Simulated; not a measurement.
# VSb2: guest atoms put in

Aim: for VSb2, relax the crystal and test it as a host for H.

Computed with an electronic-structure code (DFT r2SCAN, scalar-relativistic, plane waves, PAW, unless a step's input says otherwise).

1 further run of the same task is left out (it didn't finish).

**Experimental background.**

From a printed reference work, monograph, for a bulk crystal of VSb2: lattice constant a 6.55 Å; lattice constant c 5.63 Å.

How close the calculation comes is told below.

### Step 1. The system as given

The structure is tetragonal, space group I4/mcm (No. 140). The conventional cell has a = 6.554 Å, b = 6.554 Å, c = 5.637 Å, α = 90.00°, β = 90.00°, γ = 90.00°. V (site symmetry 422) has 2 V at 2.82 Å and 8 Sb at 2.85 Å as nearest neighbours. Around Sb (site symmetry m2m) lie 4 V at 2.85 Å and 1 Sb at 2.89 Å.

As a file:

```cif
data_structure
_symmetry_space_group_name_H-M 'P 1'
_symmetry_Int_Tables_number 1
_cell_length_a 5.4239
_cell_length_b 5.4239
_cell_length_c 5.4239
_cell_angle_alpha 105.664
_cell_angle_beta 105.664
_cell_angle_gamma 117.388
_cell_volume 121.05
loop_
_atom_site_label
_atom_site_type_symbol
_atom_site_fract_x
_atom_site_fract_y
_atom_site_fract_z
_atom_site_occupancy
V1 V 0.25000 0.25000 0.00000 1
V2 V 0.75000 0.75000 0.00000 1
Sb1 Sb 0.65568 0.15568 0.81136 1
Sb2 Sb 0.15568 0.34432 0.50000 1
Sb3 Sb 0.34432 0.84432 0.18864 1
Sb4 Sb 0.84432 0.65568 0.50000 1
```

Source of the structure: the Crystallography Open Database.

### Step 2. Probe: one point at the start

File input.yaml:

```yaml
crystal:
  lattice:
    - [-3.2769, 3.2769, 2.8183]
    - [3.2769, -3.2769, 2.8183]
    - [3.2769, 3.2769, -2.8183]
  atoms:
    - { symbol: V, position: [0.25, 0.25, 0.0], spin: 2.0 }
    - { symbol: V, position: [0.75, 0.75, 0.0], spin: 2.0 }
    - { symbol: Sb, position: [0.65568, 0.15568, 0.81136] }
    - { symbol: Sb, position: [0.15568, 0.34432, 0.5] }
    - { symbol: Sb, position: [0.34432, 0.84432, 0.18864] }
    - { symbol: Sb, position: [0.84432, 0.65568, 0.5] }
basis:
  ecutwfc: 500
kpoints:
  mp_grid: { grid: [4, 4, 4] }
hamiltonian:
  xc: r2scan
scf:
  occupations: { method: gaussian, width: 0.1 }
  lower_state_search: "off"
output:
  forces: true
  stress: true
  eigenvalues: true
  populations: true
magnetization:
  spin_polarized: true
```

Started as:

```sh
dft run input.yaml --threads 2 --pin off --max-ram 5120MiB --backend cpu --events-out ev --progress --plain --runs-dir out
```

What it wrote (excerpt; [...] marks lines left out):

```text
Warning: RAYON_NUM_THREADS=2 ignored (pool sized by the plan → 2); use --threads N
[...]
Pseudopotentials: kind: paw
Pseudopotential: V, paw, valence charge 13, recommended cutoff 500 eV (meta_gga), V.paw
Pseudopotential: Sb, paw, valence charge 15, recommended cutoff 500 eV (meta_gga), Sb.paw
Functional definition: r2SCAN
[...]
Crystal: 6 atoms, lattice volume = 121.052 Å³
Basis set: ecut = 500 eV, 3039 PW (Γ), exchange–correlation on 160×160×160 points (64 copies of the dense FFT grid, shifted against one another)
Bands: 54, of which v1, the nominal top of the filled ones, is band 43 counted from 1 (42 counted from 0)
Symmetry: 16 space group operations
[...]
  atom   3  Sb     0.02047225     0.02047225     0.00000000
  atom   4  Sb    -0.02047225     0.02047225    -0.00000000
  atom   5  Sb    -0.02047225    -0.02047225     0.00000000
  atom   6  Sb     0.02047225    -0.02047225    -0.00000000
[...]
--- Stress (GPa, compression-positive) ---
        0.429999       0.000000       0.000000
        0.000000       0.429999       0.000000
        0.000000       0.000000      -1.719949
  P = ⅓ Tr σ = -0.2867 GPa (-2.867 kbar)
--- Band table (eV; the first three rows and the last of 26) ---
[...]
--- Löwdin populations: 6 sites ---
  site symbol       q [e]    m [muB]
     0      V     12.6630     0.4558
     1      V     12.6630     0.4558
     2     Sb     15.0537    -0.0498
     3     Sb     15.0537    -0.0498
     4     Sb     15.0537    -0.0498
     5     Sb     15.0537    -0.0498
  spilling = 0.005339 (of n_electrons = 86.000000)
```

Run time: 2.5 min. Hardware: 2 threads of Arm Neoverse V1, shared host; peak memory 1 GiB.

Per atom:

| atom | moment in the atom's sphere (μB) | Löwdin electrons |
| --- | --- | --- |
| V1 | 0.40 | 12.66 |
| V2 | 0.40 | 12.66 |
| Sb3 | -0.03 | 15.05 |
| Sb4 | -0.03 | 15.05 |
| Sb5 | -0.03 | 15.05 |
| Sb6 | -0.03 | 15.05 |

The Löwdin counts miss 0.46 of the 86 electrons, which the atomic orbitals do not span, so they are no charges.

From the probe: pressure -0.3 GPa, largest force 0.03 eV/Å, gap on this mesh none (metal). By this gap the next run takes a mesh of 8×8×8.

(Continued in part 2 of 3.)
